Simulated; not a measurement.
# YNi5: relaxation and properties, part 3 of 4

The task, for YNi5: relax cell and atoms, see whether it has a gap, which orbitals make up the states near it and how charge is shared and compare with the cell as listed.

DFT PBE, scalar-relativistic, plane waves, PAW. The steps go on from the part before.

**4. Changed: ecutrho_ratio 8, occupations.method methfessel_paxton, occupations.width 0.2**

The input, input.yaml:

```yaml
crystal:
  lattice:
    - [4.8874917935, 0.0, 0.0]
    - [-2.4437458968, 4.232692054, 0.0]
    - [0.0, 0.0, 3.9599625332]
  atoms:
    - { symbol: "Y", position: [0.0, 0.0, 0.0] }
    - { symbol: Ni, position: [0.5, 0.0, 0.5], spin: 0.44 }
    - { symbol: Ni, position: [0.5, 0.5, 0.5], spin: 0.44 }
    - { symbol: Ni, position: [0.0, 0.5, 0.5], spin: 0.44 }
    - { symbol: Ni, position: [0.3333333333, 0.6666666667, 0.0], spin: 0.32 }
    - { symbol: Ni, position: [0.6666666667, 0.3333333333, 0.0], spin: 0.32 }
basis:
  ecutwfc: 420
  ecutrho_ratio: 8
kpoints:
  mp_grid: { grid: [9, 9, 10] }
hamiltonian:
  xc: pbe
scf:
  occupations: { method: methfessel_paxton, width: 0.2 }
output:
  forces: true
  eigenvalues: true
  stress: true
magnetization:
  spin_polarized: true
```

Launch:

```bash
$ dft run input.yaml --threads 1 --pin off --max-ram 2560MiB --backend cpu --events-out ev --progress --plain --runs-dir out
```

Log:

```text
Warning: RAYON_NUM_THREADS=1 ignored (pool sized by the plan → 1); use --threads N
Engine: dft, aarch64-unknown-linux-gnu
Pseudopotentials: kind: paw
Pseudopotential: Y, paw, valence charge 11, recommended cutoff 420 eV (normal), Y.paw
Pseudopotential: Ni, paw, valence charge 18, recommended cutoff 420 eV (normal), Ni.paw
Functional definition: PBE
  parameter kappa = 0.804
  parameter beta = 0.06672455060314922
  exchange = pbe_x(kappa = kappa, mu = beta*pi^2/3)
  correlation = pbe_c(beta = beta)
Crystal: 6 atoms, lattice volume = 81.921 Å³
Basis set: ecut = 420 eV, 1627 PW (Γ), exchange–correlation on 96×96×80 points (8 copies of the dense FFT grid, shifted against one another)
Bands: 62, of which v1, the nominal top of the filled ones, is band 51 counted from 1 (50 counted from 0)
Symmetry: 24 space group operations
Space group: P6/mmm (ITA 191), of the structure as read, at distance tolerance 4.3e-5 Å
Magnetic group: BNS 191.233 (UNI 1463), of the structure as read, at distance tolerance 4.3e-5 Å
k-points: 72 of 810
Non-local potential: Y, projectors of the file, l = 0: 3, l = 1: 2, l = 2: 2, l = 3: 1
Non-local potential: Ni, projectors of the file, l = 0: 3, l = 1: 2, l = 2: 3, l = 3: 1
PAW form: soft (Blöchl's): semilocal exchange-correlation on the pseudo side does not see the compensation charge
PAW one-centre angular grid: Y, 590 points (default); XC on 64 Gauss nodes
PAW one-centre angular grid: Ni, 590 points (default); XC on 64 Gauss nodes
Initial density: superposition of atomic densities (chi_scale 0.1, normalization cell, long waves kept (reshape's long-wave potential 0.00 eV rms))
Starting moments: Σ|m| = 1.96 μB on 5 of 6 sites
Initial wavefunctions: pseudopotential atomic-orbital guess
Functional: x = pbe(κ = 0.804, μ = 0.2195149727645171), c = pbe(β = 0.06672455060314922)
SCF iter   1: F=—  HF=-33048.028366 eV  |F-HF|=—  |Δ(HF+E_count)|=         —  Δρ=7.24e-2 (↑6.64e-2 ↓7.24e-2)  dr2=1.06e1  dr2_m=1.59e-2  M=1.684 μB ∫|m|=1.908 μB  β_m=0.30  ethr=3.10e-3  ⟨swp⟩=5.1  Hψ=26305  notcnv=0  defer=5
Mixer restart at iter 1: flushing history
preconditioner: auto → Kerker (q_TF=auto, 2.825 Å⁻¹)  [metal: Δε(μ)=0.002 eV  Ē_g=7.793 eV  σ=0.200 eV  W_gap=0.01  n_scr=26 (ndim 8)  ℏωp=31.5 eV  f_vac=0.000  D(μ)=8.99/eV (n_scr^D=136)]
spin=Collinear: Kerker preconditioning applied to the charge; magnetization (m = ρ↑ − ρ↓) channel mixes plain (no charge-response kernel on spin).
SCF iter   2: F=—  HF=-33044.055137 eV  |F-HF|=—  |Δ(HF+E_count)|=    3.97e0  Δρ=2.07e-2 (↑2.07e-2 ↓1.79e-2)  dr2=4.61e-1  dr2_m=4.58e-2  M=1.770 μB ∫|m|=2.086 μB  β_m=0.28  ethr=3.10e-3  ⟨swp⟩=2.2  Hψ=15302  notcnv=0  defer=431
SCF iter   3: F=—  HF=-33045.548978 eV  |F-HF|=—  |Δ(HF+E_count)|=    1.49e0  Δρ=1.53e-2 (↑1.47e-2 ↓1.53e-2)  dr2=4.36e-1  dr2_m=1.70e-2  M=1.669 μB ∫|m|=2.005 μB  β_m=0.64  ethr=4.57e-4  ⟨swp⟩=2.0  Hψ=14505  notcnv=0  defer=456
SCF iter   4: F=—  HF=-33048.617567 eV  |F-HF|=—  |Δ(HF+E_count)|=    3.07e0  Δρ=2.90e-2 (↑2.24e-2 ↓2.90e-2)  dr2=1.91e0  dr2_m=1.14e-2  M=1.425 μB ∫|m|=1.799 μB  β_m=0.46  ethr=4.32e-4  ⟨swp⟩=2.0  Hψ=13715  notcnv=0  defer=456  recentre
SCF iter   5: F=—  HF=-33048.301798 eV  |F-HF|=—  |Δ(HF+E_count)|=   3.16e-1  Δρ=1.11e-2 (↑8.72e-3 ↓1.11e-2)  dr2=3.34e-1  dr2_m=5.22e-3  M=1.411 μB ∫|m|=1.754 μB  β_m=0.55  ethr=4.32e-4  ⟨swp⟩=2.0  Hψ=13874  notcnv=0  defer=462
SCF iter   6: F=—  HF=-33049.296664 eV  |F-HF|=—  |Δ(HF+E_count)|=   9.95e-1  Δρ=3.81e-3 (↑3.17e-3 ↓3.81e-3)  dr2=1.08e-1  dr2_m=7.29e-4  M=1.222 μB ∫|m|=1.569 μB  β_m=0.73  ethr=3.30e-4  ⟨swp⟩=2.0  Hψ=15145  notcnv=0  defer=465
SCF iter   7: F=—  HF=-33049.304882 eV  |F-HF|=—  |Δ(HF+E_count)|=   8.22e-3  Δρ=2.22e-3 (↑2.22e-3 ↓1.80e-3)  dr2=4.19e-2  dr2_m=1.70e-4  M=1.204 μB ∫|m|=1.558 μB  β_m=0.86  ethr=1.07e-4  ⟨swp⟩=1.2  Hψ=9283  notcnv=0  defer=463
SCF iter   8: F=—  HF=-33049.294605 eV  |F-HF|=—  |Δ(HF+E_count)|=   1.03e-2  Δρ=1.70e-3 (↑5.80e-4 ↓1.70e-3)  dr2=3.20e-3  dr2_m=3.00e-4  M=1.201 μB ∫|m|=1.567 μB  β_m=0.93  ethr=4.14e-5  ⟨swp⟩=2.0  Hψ=13432  notcnv=0  defer=463
SCF iter   9: F=—  HF=-33049.296657 eV  |F-HF|=—  |Δ(HF+E_count)|=   2.05e-3  Δρ=1.09e-3 (↑2.84e-4 ↓1.09e-3)  dr2=1.31e-3  dr2_m=1.44e-4  M=1.219 μB ∫|m|=1.593 μB  β_m=0.97  ethr=3.17e-6  ⟨swp⟩=2.3  Hψ=12258  notcnv=0  defer=463
SCF iter  10: F=—  HF=-33049.296966 eV  |F-HF|=—  |Δ(HF+E_count)|=   3.09e-4  Δρ=4.54e-4 (↑4.54e-4 ↓3.64e-4)  dr2=4.34e-4  dr2_m=7.28e-6  M=1.238 μB ∫|m|=1.620 μB  β_m=0.98  ethr=1.30e-6  ⟨swp⟩=2.0  Hψ=12747  notcnv=0  defer=463
SCF iter  11: F=—  HF=-33049.297032 eV  |F-HF|=—  |Δ(HF+E_count)|=   6.62e-5  Δρ=4.41e-4 (↑4.12e-4 ↓4.41e-4)  dr2=4.59e-4  dr2_m=2.23e-7  M=1.241 μB ∫|m|=1.625 μB  β_m=0.99  ethr=4.30e-7  ⟨swp⟩=1.0  Hψ=8956  notcnv=0  defer=463
SCF iter  12: F=—  HF=-33049.230633 eV  |F-HF|=—  |Δ(HF+E_count)|=         —  Δρ=2.94e-3 (↑2.94e-3 ↓2.92e-3)  dr2=5.47e-4  dr2_m=6.28e-3  M=1.337 μB ∫|m|=1.724 μB  β_m=0.99  ethr=4.30e-7  ⟨swp⟩=2.0  Hψ=12384  notcnv=0  defer=463
Mixer restart at iter 12: flushing history
iteration 12: the input's own smearing fills from here on; a Gaussian of 0.2 eV has filled iterations ahead of it
SCF iter  13: F=—  HF=-33049.233247 eV  |F-HF|=—  |Δ(HF+E_count)|=   2.61e-3  S|Δr|=    0.00e0  Δρ=3.89e-3 (↑3.01e-3 ↓3.89e-3)  dr2=1.59e-2  dr2_m=4.30e-3  M=1.411 μB ∫|m|=1.818 μB  β_m=0.80  ethr=4.30e-7  ⟨swp⟩=2.1  Hψ=15525  notcnv=0  defer=463  recentre
SCF iter  14: F=—  HF=-33049.234458 eV  |F-HF|=—  |Δ(HF+E_count)|=   1.21e-3  S|Δr|=    0.00e0  Δρ=5.31e-3 (↑3.78e-3 ↓5.31e-3)  dr2=3.69e-2  dr2_m=5.18e-3  M=1.412 μB ∫|m|=1.822 μB  β_m=0.15  ethr=4.30e-7  ⟨swp⟩=2.7  Hψ=17275  notcnv=0  defer=461
SCF iter  15: F=—  HF=-33049.233178 eV  |F-HF|=—  |Δ(HF+E_count)|=   1.28e-3  S|Δr|=    0.00e0  Δρ=2.60e-3 (↑2.60e-3 ↓1.34e-3)  dr2=9.19e-4  dr2_m=2.88e-3  M=1.450 μB ∫|m|=1.877 μB  β_m=0.20  ethr=4.30e-7  ⟨swp⟩=2.1  Hψ=17224  notcnv=0  defer=457
SCF iter  16: F=—  HF=-33049.234058 eV  |F-HF|=—  |Δ(HF+E_count)|=   8.80e-4  S|Δr|=    0.00e0  Δρ=1.08e-3 (↑9.37e-4 ↓1.08e-3)  dr2=3.54e-5  dr2_m=7.53e-4  M=1.524 μB ∫|m|=1.984 μB  β_m=0.41  ethr=4.30e-7  ⟨swp⟩=2.0  Hψ=13132  notcnv=0  defer=457
SCF iter  17: F=—  HF=-33049.234300 eV  |F-HF|=—  |Δ(HF+E_count)|=   2.42e-4  S|Δr|=    0.00e0  Δρ=1.81e-4 (↑1.81e-4 ↓1.32e-4)  dr2=5.88e-6  dr2_m=1.33e-5  M=1.566 μB ∫|m|=2.057 μB  β_m=0.70  ethr=3.51e-8  ⟨swp⟩=2.7  Hψ=16389  notcnv=0  defer=457
SCF iter  18: F=—  HF=-33049.234317 eV  |F-HF|=—  |Δ(HF+E_count)|=   1.70e-5  S|Δr|=    0.00e0  Δρ=1.35e-4 (↑1.35e-4 ↓6.91e-5)  dr2=7.00e-6  dr2_m=6.03e-6  M=1.563 μB ∫|m|=2.057 μB  β_m=0.84  ethr=5.82e-9  ⟨swp⟩=2.0  Hψ=13975  notcnv=0  defer=457
SCF iter  19: F=—  HF=-33049.234321 eV  |F-HF|=—  |Δ(HF+E_count)|=   3.89e-6  S|Δr|=    0.00e0  Δρ=3.43e-5 (↑3.10e-5 ↓3.43e-5)  dr2=1.97e-6  dr2_m=7.55e-8  M=1.566 μB ∫|m|=2.065 μB  β_m=0.91  ethr=5.82e-9  ⟨swp⟩=2.0  Hψ=12238  notcnv=0  defer=457
SCF iter  20: F=—  HF=-33049.234321 eV  |F-HF|=—  |Δ(HF+E_count)|=   9.79e-8  S|Δr|=    0.00e0  Δρ=2.93e-5 (↑1.45e-5 ↓2.93e-5)  dr2=1.02e-6  dr2_m=1.09e-7  M=1.565 μB ∫|m|=2.065 μB  β_m=0.96  ethr=1.95e-9  ⟨swp⟩=2.0  Hψ=11870  notcnv=0  defer=457
SCF iter  21: F=—  HF=-33049.234320 eV  |F-HF|=—  |Δ(HF+E_count)|=   1.35e-8  S|Δr|=    0.00e0  Δρ=9.38e-6 (↑7.98e-6 ↓9.38e-6)  dr2=1.80e-7  dr2_m=4.10e-9  M=1.566 μB ∫|m|=2.066 μB  β_m=0.90  ethr=1.01e-9  ⟨swp⟩=1.0  Hψ=8458  notcnv=0  defer=457
SCF iter  22: F=-33049.234320 eV  HF=-33049.234320 eV  |F-HF|=1.25e-9  |Δ(HF+E_count)|=   1.46e-8  S|Δr|=    0.00e0  Δρ=2.04e-6 (↑2.04e-6 ↓9.62e-7)  dr2=2.01e-9  dr2_m=1.34e-9  M=1.566 μB ∫|m|=2.066 μB  ethr=9.90e-11  ⟨swp⟩=8.9  Hψ=29748  notcnv=0
SCF 1 converged in 22 iterations: F = -33049.234320 eV  dr2 = 2.01e-9
this state was not tested for a lower state beside it, because cold or Methfessel-Paxton smearing, or corrected tetrahedra, fill the levels in a way that the test cannot read (fill_not_monotonic; see scf.lower_state_search)
SCF converged after 22 iterations
Magnetization: 1.5658 μB (51.2829 up, 49.7171 down)
Absolute magnetization: 2.0675 μB (∫|ρ↑−ρ↓|, with the PAW one-centre terms)
Spin contamination: 0.0326 ħ² per cell (⟨S²⟩ above its minimum at these occupations)
Per-site moments (μB) at R_I (Å): [(-0.046475995407641885, 1.163990314844358), (0.39919998161712045, 1.0028889783552368), (0.39919998161712045, 1.002888978355237), (0.3991999816171214, 1.0028889783552368), (0.3025761140864719, 1.0028889783552368), (0.302576114086472, 1.0028889783552368)]
Free energy (F): -33049.234320 eV
Harris-Foulkes:  -33049.234320 eV  (|F-HF|=1.25e-9)
Internal energy: -33049.249878 eV  (E = F + TS)
E sigma→0 (E₀):  -33049.238210 eV
Entropy (-TS):   0.015558 eV (2.593 meV/atom)
Fermi energy:    15.669473 eV
--- Per-component energies (eV) ---
  E_band       = -1671.551169
  E_kinetic    = 1722.188343
  E_local      = -21191.235611  (includes V_loc(G=0)·N_el)
  E_nonlocal   = 3228.078153
  E_hartree    = 9000.974035
  E_xc         = -598.798257
  E_vxc        = -747.685393  (∫ρ·V_xc dr)
  E_paw        = -10976.515510  (= ΣΔE_a)
  E_vpaw       = -2684.840904  (= ΣTr[D̂ρ^β])
  E_aug_tail   = 0.000357  (compensation charges beyond the density's cutoff)
  E_ewald      = -14233.941389
  E_smearing   = 0.015558  (= −TS)
  E_closure    = 0.000000  (closes the sum)
  Σ components = -33049.234320   (vs F -33049.234320, Δ=0.00e0)
--- Forces (eV/Å), atoms counted from 1 ---
  atom   1  Y      0.00000000     0.00000000     0.00000000
  atom   2  Ni     0.00000000    -0.00000000     0.00000000
  atom   3  Ni     0.00000000     0.00000000     0.00000000
  atom   4  Ni     0.00000000     0.00000000     0.00000000
  atom   5  Ni    -0.00000000    -0.00000000     0.00000000
  atom   6  Ni     0.00000000     0.00000000    -0.00000000
  max |Σ_I F_I| component: 3.24e-17 eV/Å
--- Stress (GPa, compression-positive) ---
       -0.016427       0.000000       0.000000
        0.000000      -0.016427      -0.000000
        0.000000      -0.000000      -0.002629
  P = ⅓ Tr σ = -0.0118 GPa (-0.118 kbar)
--- Band table (eV; the first three rows and the last of 144) ---
  k-point 0 ↑: bands = ["-87.5957", "-87.5728", "-87.5728", "-87.3489", "-87.3475", "-48.2205", "-48.0997", "-48.0711", "-48.0711", "-47.9764", "-47.9764", "-47.9724", "-47.8717", "-47.8198", "-47.8198", "-47.7621", "-47.6432", "-47.6432", "-47.6211", "-47.6211", "-26.2667", "-6.3092", "-6.3092", "-6.2868", "7.7790", "11.3387", "12.2185", "12.2185", "12.3621", "12.4165", "12.4272", "12.4272", "12.7727", "12.7727", "13.0434", "13.5425", "13.5425", "14.0241", "14.0241", "14.2765", "14.2976", "14.2976", "14.6828", "14.6828", "14.7119", "14.9164", "14.9164", "15.5402", "15.5440", "15.5440", "16.8487", "17.0081", "17.0081", "17.0728", "17.7695", "18.3103", "18.3103", "19.9202", "19.9202", "23.5992", "23.9122", "23.9122"]
  k-point 1 ↑: bands = ["-87.5955", "-87.5728", "-87.5728", "-87.3490", "-87.3475", "-48.2238", "-48.0942", "-48.0708", "-48.0708", "-47.9776", "-47.9776", "-47.9691", "-47.8773", "-47.8198", "-47.8198", "-47.7621", "-47.6419", "-47.6419", "-47.6214", "-47.6214", "-26.2661", "-6.3082", "-6.3082", "-6.2994", "7.8890", "11.3536", "12.1823", "12.1954", "12.1954", "12.3997", "12.4646", "12.4646", "12.8024", "12.8024", "13.3559", "13.5926", "13.5926", "13.9173", "13.9173", "14.2310", "14.4282", "14.4282", "14.6867", "14.6867", "14.7079", "14.9230", "14.9230", "15.4346", "15.4346", "15.5402", "16.4106", "16.8385", "16.9499", "16.9499", "18.0109", "18.0109", "18.1773", "20.3618", "20.3618", "23.7834", "23.7834", "24.0316"]
  k-point 2 ↑: bands = ["-87.5952", "-87.5728", "-87.5728", "-87.3494", "-87.3475", "-48.2320", "-48.0784", "-48.0701", "-48.0701", "-47.9808", "-47.9808", "-47.9607", "-47.8935", "-47.8198", "-47.8198", "-47.7621", "-47.6386", "-47.6386", "-47.6222", "-47.6222", "-26.2644", "-6.3322", "-6.3056", "-6.3056", "8.2122", "11.3697", "11.8588", "12.1387", "12.1387", "12.4907", "12.5725", "12.5725", "12.8881", "12.8881", "13.7104", "13.7104", "13.7684", "13.7684", "13.9030", "14.1008", "14.6452", "14.6452", "14.6976", "14.6986", "14.6986", "14.9603", "14.9603", "15.1438", "15.1438", "15.3655", "15.5403", "16.7753", "16.7753", "16.8035", "17.5217", "17.5217", "18.7435", "21.2537", "21.2537", "23.4193", "23.4193", "24.2573"]
  k-point 71 ↓: bands = ["-87.0844", "-87.0844", "-87.0735", "-86.9687", "-86.9687", "-47.6323", "-47.6323", "-47.5146", "-47.5128", "-47.5128", "-47.5097", "-47.4737", "-47.4737", "-47.4053", "-47.3683", "-47.3683", "-47.2995", "-47.2995", "-47.2993", "-47.2987", "-26.2906", "-6.4496", "-6.3531", "-6.3531", "11.3365", "11.3365", "11.7651", "11.7651", "12.4923", "12.5502", "13.2384", "13.2384", "13.2650", "13.2650", "13.2816", "13.8944", "13.8944", "13.9257", "13.9257", "14.0579", "14.2454", "14.6797", "14.6797", "14.7544", "15.0480", "15.1422", "15.1833", "15.1833", "15.2987", "15.7220", "15.7220", "16.3441", "16.3441", "16.5665", "17.3454", "19.6734", "19.6734", "19.8674", "19.8674", "20.9868", "25.3082", "25.3831"]
```

Wall time 85 s (1 thread of Arm Neoverse V2, shared host); peak memory 0.85 GiB.

```
    run     ending        energy change  pressure (GPa)  gap (eV)  abs. moment (μB)  force (eV/Å)  cycles   time
 step 3  converged                    0             0.0      0.00              2.00          0.00       -  4 min
variant  converged  +0.2 meV/atom (σ→0)             0.0      0.00              2.07          0.00      22   85 s
```

Changing the numerical grids and smearing moves the energy by +0.2 meV/atom (σ→0 values), and the absolute moment goes from 2.00 to 2.07 μB.

[end of part 3 of 4]
